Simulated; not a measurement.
# Y: relaxing cell and atoms

The task, for Y: one run (relaxing cell and atoms).

Method: DFT PBEsol, scalar-relativistic, plane waves, PAW.

**Measured values to compare with.**

The stable form of yttrium under ordinary conditions is the hcp α phase. Its hexagonal cell is given in a reference work as a = 3.65 Å and c = 5.73 Å [3]. A measurement on yttrium foil by EXAFS at the Y K-edge gives a first-shell Y–Y distance of 3.61 ± 0.01 Å, fitted as one shell of 12 neighbours [7]. In the hcp cell these are six neighbours at the distance a and six slightly closer ones, so the fitted distance is an average over the two sets and agrees with the cell.

The energy needed to separate the crystal into atoms comes from reference works. One gives 100.49 kcal/mol at 0 K and 100.7 kcal/mol at 298.15 K [2]; the difference of about 0.2 kcal/mol reflects the larger heat content of the gas. The formation enthalpy of the atomic gas is also given as 421.3 kJ/mol [1], which matches the room-temperature value. Cohesive energies are listed as 4.37 eV/atom at 0 K, relative to neutral ground-state atoms [5], and as 100.8 kcal/mol [6]; these are the same value in different units. A static calculation leaves out the zero-point motion of the crystal, and its cohesive energy should therefore be compared with the 0 K value raised by roughly 0.02 eV/atom.

The standard entropy at 298 K is 44.4 J/(mol K) [4]. The transition from the α phase to the bcc β phase, which takes place on heating shortly below the melting point, has a compiled enthalpy of 4.99 kJ/mol [4], also given as 5.0 kJ/mol [11].

The compiled densities are 4.47 g/cm³ [10], 4.457 g/cm³ [8] and 4.478 g/cm³ [9]. The first is the usual value and agrees with the cell above; the other two are slightly off, one low and one high.

Sources

[1] a printed reference work, on standard thermodynamic data of minerals and elements
[2] a printed reference work, on thermochemical properties of yttrium and zinc compounds
[3] a printed reference work, on periodic table of element crystal structure data
[4] a printed reference work, on thermodynamic properties of rare-earth metals
[5] a printed reference work, on covalent crystals and cohesive energies of elements
[6] a printed reference work, on crystal bonding, cohesive energies and elasticity of elements
[7] "Local Environment of Sc and Y Dopant Ions in Aluminum Nitride Thin Films" (2024, doi:10.1021/acsaelm.3c01390)
[8] a printed reference work, on nodularising agents and rare earths for cast iron
[9] a printed reference work, on physical and magnetic constants of rare-earth metals
[10] a printed reference work, on physical constants of elements and simple compounds
[11] a printed reference work, on enthalpies of polymorphic transitions in elements and compounds

The values used for the comparison:

A printed reference work, data compilation reports, for a bulk crystal of Y: lattice constant a 3.65 Å; lattice constant c 5.73 Å.

How close the calculation comes is told below.

## (1) The structure to begin with

It takes space group P6_3/mmc (No. 194, hexagonal). The conventional cell has a = 3.647 Å, b = 3.647 Å, c = 5.731 Å, α = 90.00°, β = 90.00°, γ = 120.00°. Around Y (site symmetry -6m2) lie 12 Y at 3.56 to 3.65 Å.

Coordinates:

```cif
data_structure
_symmetry_space_group_name_H-M 'P 1'
_symmetry_Int_Tables_number 1
_cell_length_a 3.6474
_cell_length_b 3.6474
_cell_length_c 5.7306
_cell_angle_alpha 90.000
_cell_angle_beta 90.000
_cell_angle_gamma 120.000
_cell_volume 66.02
loop_
_atom_site_label
_atom_site_type_symbol
_atom_site_fract_x
_atom_site_fract_y
_atom_site_fract_z
_atom_site_occupancy
Y1 Y 0.33333 0.66667 0.25000 1
Y2 Y 0.66667 0.33333 0.75000 1
```

The structure rests on an entry of the Crystallography Open Database; cell or positions may have been set otherwise for this series.

## (2) Relaxing cell and atoms: Y, no spin

Contents of input.yaml:

```yaml
crystal:
  lattice:
    - [3.6474, 0.0, 0.0]
    - [-1.8237, 3.1587410578, 0.0]
    - [0.0, 0.0, 5.7306]
  atoms:
    - { symbol: "Y", position: [0.3333333333, 0.6666666667, 0.25] }
    - { symbol: "Y", position: [0.6666666667, 0.3333333333, 0.75] }
scf:
  occupations: { method: methfessel_paxton, width: 0.1 }
output:
  forces: true
  stress: true
  eigenvalues: true
  write_density: true
  write_potential: true
  elf: true
  volumetric_format: npy
kpoints:
  mp_grid: { grid: [15, 15, 8] }
hamiltonian:
  xc: pbesol
relax:
  f_tol: 0.01
  adjacent_minimum: "off"
  cell: { stress_tol: 0.05 }
```

The run is started by

```sh
$ dft run input.yaml --threads 1 --pin off --max-ram 3072MiB --backend cpu --events-out ev --progress --plain --runs-dir out
```

Log, shortened:

```text
Warning: RAYON_NUM_THREADS=1 ignored (pool sized by the plan → 1); use --threads N
[...]
Pseudopotentials: kind: paw
Pseudopotential: Y, paw, valence charge 11, recommended cutoff 420 eV (normal), Y.paw
Functional definition: PBEsol
[...]
Crystal: 2 atoms, lattice volume = 66.023 Å³
Basis set: ecut = 420 eV, 1267 PW (Γ), exchange–correlation on 50×50×80 points (8 copies of the dense FFT grid, shifted against one another)
Bands: 15, of which v1, the nominal top of the filled ones, is band 11 counted from 1 (10 counted from 0)
Symmetry: 24 space group operations
Space group: P63/mmc (ITA 194), of the structure as read, at distance tolerance 4.0e-5 Å
k-points: 135 of 1800
[...]
SCF iter   1: F=—  HF=-7590.120359 eV  |F-HF|=—  |Δ(HF+E_count)|=         —  Δρ=2.23e-3  dr2=2.21e-3  ethr=1.77e-3  ⟨swp⟩=4.4  Hψ=8838  notcnv=0
[...]
relax step   1: F+E_penalty+E_count = -7590.12010873 eV  Δ(F+E_penalty+E_count) = +0.000e0 eV  max|allowed force component| = 7.170e-17 eV/Å  Δτ_max = 0.0000 Å  P = -2.122 GPa  Ω = 66.023 Å³  (5 SCF iters, dr2 threshold 1.00e-7 eV, accepted)
[...]
relax step   3: F+E_penalty+E_count = -7590.14553525 eV  Δ(F+E_penalty+E_count) = -1.000e-4 eV  max|allowed force component| = 1.064e-16 eV/Å  Δτ_max = 0.0000 Å  P = +0.009 GPa  Ω = 62.582 Å³  energy of the carried Pulay correction = +6.556e-5 eV  (3 SCF iters, dr2 threshold 4.06e-8 eV, accepted)
[...]
SCF converged after 4 iterations
Stability not checked: this state was not tested for a lower state beside it, because cold or Methfessel-Paxton smearing, or corrected tetrahedra, fill the levels in a way that the test cannot read (fill_not_monotonic; see scf.lower_state_search)
Free energy (F): -7590.145461 eV
[...]
E sigma→0 (E₀):  -7590.145867 eV
Entropy (-TS):   0.001627 eV (0.813 meV/atom)
Fermi energy:    9.761550 eV
[...]
--- Forces (eV/Å), atoms counted from 1 ---
  atom   1  Y     -0.00000000    -0.00000000     0.00000000
  atom   2  Y      0.00000000     0.00000000    -0.00000000
[...]
--- Stress (GPa, compression-positive) ---
        0.024618      -0.000000      -0.000000
       -0.000000       0.024618      -0.000000
       -0.000000      -0.000000      -0.021048
  P = ⅓ Tr σ = 0.0094 GPa (0.094 kbar)
--- Band table (eV; the first three rows and the last of 135) ---
  k-point 0: bands = ["-32.6731", "-32.5766", "-13.0595", "-12.4949", "-12.4949", "-12.3830", "-12.3830", "-12.3332", "5.0411", "7.8560", "10.9050", "11.5319", "11.5319", "11.9646", "12.2014"]
[...]
--- Relaxed structure (3 steps of the walk, 3 accepted, 1 SCFs on fresh bases) ---
  F+E_penalty+E_count = -7590.14546054 eV   max|allowed force component| = 8.789e-17 eV/Å   (the final SCF, on the basis selected at the relaxed cell)
  cell:  # Å, volume = 62.5818 Å³
    - [3.599474770501438, 3.823672802887343e-33, -2.3173774562953594e-34]
    - [-1.799737385250719, 3.117236591535408, -2.3295195450436525e-18]
    - [-7.281879284404875e-34, -4.2262231884883495e-18, 5.577498953861245]
  atoms:
    - { symbol: Y, position: [0.3333333333333333, 0.6666666666666666, 0.25000000000000006] }
    - { symbol: Y, position: [0.6666666666666666, 0.3333333333333333, 0.7500000000000002] }
```

Wall time 14 s (1 thread of Intel Xeon 6975P-C (Granite Rapids), shared host); peak memory 0.47 GiB.

The steps of the relaxation:

| step | E - E(step 1) (eV/cell) | largest force component (eV/Å) | pressure (GPa) | volume (Å³) |
| --- | --- | --- | --- | --- |
| 1 | 0.0000 | 0.0000 | -2.12 | 66.02 |
| 2 | -0.0253 | 0.0000 | 0.06 | 62.51 |
| 3 | -0.0254 | 0.0000 | 0.01 | 62.58 |
| 4 | -0.0254 | 0.0000 | 0.01 | 62.58 |

Step 1 is the start. Step 4 repeats the geometry before it on a plane-wave basis chosen anew for that cell, so its energy need not be comparable with the rows above.

|  | before | after | change |
| --- | --- | --- | --- |
| a (Å) | 3.647 | 3.599 | -1.3 % |
| b (Å) | 3.647 | 3.599 | -1.3 % |
| c (Å) | 5.731 | 5.577 | -2.7 % |
| volume (Å³/atom) | 33.01 | 31.29 | -5.2 % |
| shortest distance (Å) | 3.556 | 3.478 | -2.2 % |
| space group (0.01 Å) | P6_3/mmc | P6_3/mmc | same |

The run keeps the 24 symmetry operations of the start, so it could not have lowered the symmetry.

Density in a lattice plane of the grid's cell (edges 3.60 and 5.58 Å, at 0.333 of the third edge), which holds Y.

Ten even steps from ' ' (0.10 e/Å³) to '@' (3.64 e/Å³):
```
                                
                ..::::--::..    
              ..--++####**==..  
              ::++@@@@@@@@##--..
            ..--##@@@@@@@@%%==..
              ::++@@@@@@@@##--..
              ..--++####**==..  
                ..::::--::..    
                                
                                
                                
                                
                                
                                
                                
                                
                                
                                
                                
                                
```
Columns run along the first of these edges and rows up along the second, over one cell in 16 and 20 even steps from the bottom left corner. Atoms in the plane (fractional): Y at (0.67, 0.75).

ELF in the same plane.

Ten even steps from ' ' (0.12) to '@' (0.85):
```
..--====--::      ..::::::      
  ::--==::    ..==##%%%%##++::  
    ::::..  ..++%%@@@@@@@@@@**..
    ....    ::##@@@@####%%@@%%==
    ....    --%%@@%%====##@@@@++
    ....    ::##@@@@####%%@@%%==
    ::::..  ..++%%@@@@@@@@@@**..
  ::--==::    ..==##%%%%##++::  
..--====--::      ..::::::      
::--------::::..            ....
..............::------------::::
              ::==++******==::..
              ..--**####**==..  
  ..::::..      ::++####**--..  
  ::----::..    ::++####**--..  
  ..::::..      ::++####**--..  
              ..--**####**==..  
              ::==++******==::..
..............::------------::::
::--------::::..            ....
```
Columns run along the first of these edges and rows up along the second, over one cell in 16 and 20 even steps from the bottom left corner. Atoms in the plane (fractional): Y at (0.67, 0.75).

Both are smooth fields of the valence electrons: close to the nuclei they are not physical.

Outside the cores ELF peaks at 0.79 between the atoms, 2.5 Å from Y.

## (3) Results

```
step  volume (Å³/atom)  pressure (GPa)  energy (eV)  gap on the mesh (eV)  time
   2             31.29             0.0    -7590.146                  0.00  14 s
```

```
            quantity                                                                       value
relaxed cell, step 2  a = 3.599 Å, b = 3.599 Å, c = 5.577 Å, α = 90.00°, β = 90.00°, γ = 120.00°
```

**Reading.** A measured lattice constant a of Y is 3.65 Å (a printed reference work, data compilation); the calculated 3.599 Å misses it by -1.4 %. Measured lattice constant c of Y: 5.73 Å (a printed reference work, data compilation). This calculation gives 5.577 Å (-2.7 %). That is the cell relaxed with PBEsol, without thermal expansion or zero-point motion.
